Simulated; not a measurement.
# CH2Cl2 (dichloromethane) at 6 levels

Wanted: a comparison of 6 runs (UHF/STO-3G, B2PLYP/STO-3G, CAM-B3LYP/STO-3G, UB3LYP/STO-3G, UMP2/STO-3G, CCSD/STO-3G) of CH2Cl2 (dichloromethane). 

Program for the calculation: unnamed code.

56 further runs of the same task are left out: 4 that didn't finish, 52 set aside as unsound or not needed.

**What is known from experiment.**

The compiled enthalpy of formation of gaseous CH₂Cl₂ from the elements at 298 K is −22.1 kcal/mol [1] or −95.40 kJ/mol [2], the former being about 3 kJ/mol less negative. The compiled value for 0 K is −88.5 kJ/mol [3], and should be compared with the other two only after thermal correction. Vaporisation of the pure liquid at 298.15 K takes 28.56 kJ/mol [2]. Atomization of the gas to C, 2 H and 2 Cl is put at 355 kcal/mol [15], a rounded figure that rests on an older heat of formation. A static atomization energy is larger than the measured enthalpy, because the molecule's zero-point energy of roughly 18 kcal/mol is only partly offset by thermal terms of a few kcal/mol.

Compiled electric dipole moments are 5.40 × 10⁻³⁰ C m [5], an older value, 5.34 × 10⁻³⁰ C m [6] and 1.60 D [7]; the last two agree on conversion. The compiled mean polarizability volume is 6.80 × 10⁻²⁴ cm³ [6]. The first ionisation energy is given as 11.32 eV [8], and gas-phase photoelectron spectroscopy places the Cl 2s level at 277.6 eV [12]. Resonant annihilation of positrons in the low-pressure gas gives a measured binding energy of 32 ± 4 meV for a positron attached to the neutral molecule [4].

For ³⁵Cl, the compiled quadrupole coupling components along the a, b and c inertial axes are −41.8, 2.6 and 39.2 MHz [13]. The b component is an old value, and later work gives a somewhat smaller one. These axes do not follow the C–Cl bonds, so a computed tensor has to be rotated into the inertial frame before comparison. An older coupling constant along the bond, from hyperfine structure in the microwave rotational spectrum of the gas, has a magnitude of 78.4 MHz [14]. This is exactly twice the c component, which suggests that it was derived from the same kind of data by assuming a field gradient symmetric about the bond, so it should not be taken as an independent check.

Compiled NMR parameters are a methylene ¹H shift of 5.3 ppm [11], a one-bond C–H coupling of 178.0 Hz [9] and a geminal H–H coupling of −7.5 Hz [10]. They most likely refer to the liquid or a solution rather than the gas, and so serve as general guides rather than fine tests of a calculation on the isolated molecule.

Sources

[1] a printed reference work, on standard thermodynamic properties of inorganic and organic compounds
[2] a printed reference work, on physical properties of chlorinated organic solvents
[3] a printed reference work, on enthalpies of formation of small atmospheric molecules
[4] "Effect of chlorination on positron binding to hydrocarbons: experiment and theory" (2021, arXiv:2104.05338)
[5] a printed reference work, on molecular polarisabilities and hyperpolarisabilities of small molecules
[6] a printed reference work, on molecular dipole moments, polarizabilities and electron affinities
[7] a printed reference work, on intermolecular forces, dipole moments and molecular polarizabilities
[8] a printed reference work, on gas-phase proton affinities and ionisation energies
[9] a printed reference work, on carbon-13 NMR shifts and coupling constants
[10] a printed reference work, on proton NMR spin systems and coupling constants
[11] a printed reference work, on proton NMR shifts, units and azeotrope tables
[12] a printed reference work, on core-electron binding energies of compounds by photoelectron spectroscopy
[13] a printed reference work, on nuclear quadrupole coupling constants in molecules
[14] a printed reference work, on nuclear quadrupole resonance coupling constants and chemical shifts
[15] a printed reference work, on atomization energies and formation heats of organic molecules

The runs below aren't set against these values.

## (1) The molecule

CH2Cl2: 5 atoms, total charge 0, spin state singlet. As SMILES, `ClCCl`. The C2–Cl1 distance was set to 2.203 Å, away from the relaxed value.

Bond lengths: C2–Cl3 1.762 Å, C2–H4 1.086 Å, C2–H5 1.086 Å. Angles: Cl3–C2–H4 108.1°, Cl3–C2–H5 108.1°, H4–C2–H5 111.4°. A long bond or contact: Cl1–C2 2.203 Å.

## (2) The energy at UHF/STO-3G (run 1)

Contents of molecule.yaml:

```yaml
crystal:
  periodic: [false, false, false]
  atoms:
    - {symbol: Cl, position_ang: [2.063700, -0.402669, 0.315976]}
    - {symbol: C, position_ang: [-0.101090, -0.082670, 0.062890]}
    - {symbol: Cl, position_ang: [-0.474220, 1.284450, -0.984760]}
    - {symbol: H, position_ang: [-0.525010, -0.976700, -0.384090]}
    - {symbol: H, position_ang: [-0.530410, 0.113600, 1.040610]}
basis:
  gaussian: {orbitals: STO-3G}
magnetization: {spin_polarized: true, initial_magnetization: 0}
hamiltonian: {xc: hf}
accuracy: high
```

On the command line:

```bash
$ dft run molecule.yaml --threads 1 --pin off --max-ram 3480MiB --events-out events.jsonl --progress --plain --runs-dir runs
```

What it wrote:

```text
Warning: RAYON_NUM_THREADS=1 ignored (pool sized by the plan → 1); use --threads N
Functional definition: HF
  name "HF"
  exchange = exact_x
  correlation = 0
443 factors; integrals over basis functions are off by at most 1.5e-8 eV
mean field evaluation 1: about -25782.2619 eV, gradient 2.1e1 eV
mean field evaluation 2: about -25782.3513 eV, gradient 2.1e1 eV
mean field evaluation 4: about -25787.0025 eV, gradient 1.3e0 eV
mean field evaluation 8: about -25787.0160 eV, gradient 2.6e-5 eV
mean field evaluation 16: about -25787.0985 eV, gradient 1.8e-1 eV
mean field evaluation 32: about -25774.0934 eV, gradient 1.7e1 eV
mean field -25787.09621918 eV, -947.6583069331 hartree, gradient 3.3e-8 eV, S^2 0.260570; 2 other end points of the search recorded, 0 dependent functions left out
reference -25787.09621918 eV, -947.6583069331 hartree; 21, 21 occupied and 4, 4 virtual orbitals, 443 factors
Total energy: -25787.09621918 eV, -947.6583069331 hartree
```

Wall time 0.42 s (1 thread of Intel Xeon Platinum 8375C at 2.90GHz (Ice Lake), shared host).

## (3) The energy at B2PLYP/STO-3G (run 2)

Contents of job.yaml:

```yaml
crystal:
  periodic: [false, false, false]
  atoms:
    - {symbol: Cl, position_ang: [2.063700, -0.402669, 0.315976]}
    - {symbol: C, position_ang: [-0.101090, -0.082670, 0.062890]}
    - {symbol: Cl, position_ang: [-0.474220, 1.284450, -0.984760]}
    - {symbol: H, position_ang: [-0.525010, -0.976700, -0.384090]}
    - {symbol: H, position_ang: [-0.530410, 0.113600, 1.040610]}
basis:
  gaussian:
    orbitals: STO-3G
correlation:
  frozen_orbitals: {C: 1, Cl: 5, H: 0}
accuracy: high
magnetization:
  spin_polarized: false
hamiltonian:
  xc: {name: B2PLYP}
```

On the command line:

```bash
$ dft run job.yaml --threads 1 --pin off --max-ram 3480MiB --events-out events.jsonl --progress --plain --runs-dir runs
```

What it wrote, shortened:

```text
Warning: RAYON_NUM_THREADS=1 ignored (pool sized by the plan → 1); use --threads N
Functional definition: B2PLYP
  name "B2PLYP"
[...]
443 factors; integrals over basis functions are off by at most 1.5e-8 eV
[...]
mean field -25816.32077568 eV, -948.7322895755 hartree, gradient 2.8e-8 eV, S^2 0.000000; 0 other end points of the search recorded, 0 dependent functions left out
11 core orbitals not correlated: weight in the atoms' cores, before any rotation towards them, 1.000 or more for the frozen orbitals, at most 0.000 for the correlated occupied ones
reference -25816.32079410 eV, -948.7322902525 hartree; 10, 10 occupied and 4, 4 virtual orbitals, 443 factors
second order -3.17627334 eV of doubles, -0.00000000 eV of singles
Total energy: -25817.17838790 eV, -948.7638062434 hartree
```

Wall time 1.6 s (1 thread of Intel Xeon Platinum 8375C at 2.90GHz (Ice Lake), shared host); peak memory 0.12 GiB.

Runs 3 to 5 aren't shown in full; the table further down has their settings and results.

## (4) A single-point energy at CCSD/STO-3G (run 6)

Contents of run.yaml:

```yaml
crystal:
  periodic: [false, false, false]
  atoms:
    - {symbol: Cl, position_ang: [2.063700, -0.402669, 0.315976]}
    - {symbol: C, position_ang: [-0.101090, -0.082670, 0.062890]}
    - {symbol: Cl, position_ang: [-0.474220, 1.284450, -0.984760]}
    - {symbol: H, position_ang: [-0.525010, -0.976700, -0.384090]}
    - {symbol: H, position_ang: [-0.530410, 0.113600, 1.040610]}
basis:
  gaussian: {orbitals: STO-3G}
correlation: {method: ccsd, frozen_orbitals: {C: 1, Cl: 5, H: 0}}
accuracy: high
scf: {omitted_lower_state_checks: [cluster_reference, increment]}
```

On the command line:

```bash
$ dft run run.yaml --threads 1 --pin off --max-ram 3480MiB --events-out events.jsonl --progress --plain --runs-dir runs
```

What it wrote:

```text
Warning: RAYON_NUM_THREADS=1 ignored (pool sized by the plan → 1); use --threads N
[... 11 lines left out ...]
11 core orbitals not correlated: weight in the atoms' cores, before any rotation towards them, 1.000 or more for the frozen orbitals, at most 0.000 for the correlated occupied ones
[... 23 lines left out ...]
Total energy: -25790.15953204 eV, -947.7708816046 hartree
Checks for a lower state left out: cluster_reference, increment
```

It took 0.28 s on 1 thread of Intel Xeon Platinum 8375C at 2.90GHz (Ice Lake), shared host.

## (5) The series

```
run             level  frozen core orbitals  energy (Eh)  wall time
  1        UHF/STO-3G                     –  -947.658307     0.42 s
  2     B2PLYP/STO-3G                    11  -948.763806      1.6 s
  3  CAM-B3LYP/STO-3G                     –  -949.107007      1.4 s
  4     UB3LYP/STO-3G                     –  -949.154260        2 s
  5       UMP2/STO-3G                    11  -947.730404     0.52 s
  6       CCSD/STO-3G                    11  -947.770882     0.28 s
```

## (6) What came out

| quantity | value |
| --- | --- |
| run 6: total energy | -947.77088 Eh |
| run 6: correlation energy (11 core orbitals frozen) | -115.5 mEh |
| run 6: T1 diagnostic | 0.011 |

In words: Below the UHF energy at the same shape and in the same basis (STO-3G): UMP2 -72.1 mEh; CCSD -112.6 mEh. Some of these start from another determinant than that one, so these aren't their correlation energies. Totals of different functionals can't be ranked against each other. In run 6 the log says that unrestricted orbitals would lower the reference, so the values rest on an unstable closed-shell determinant (other closed-shell runs at this shape may share the fault). In runs 1, 2, 3, 4, 5, 6 the basis is minimal, so the values are rough. Spin contamination of the reference: run 1 ⟨S²⟩ = 0.26, run 5 ⟨S²⟩ = 0.26. All runs together took 6.2 s, the longest 2 s.
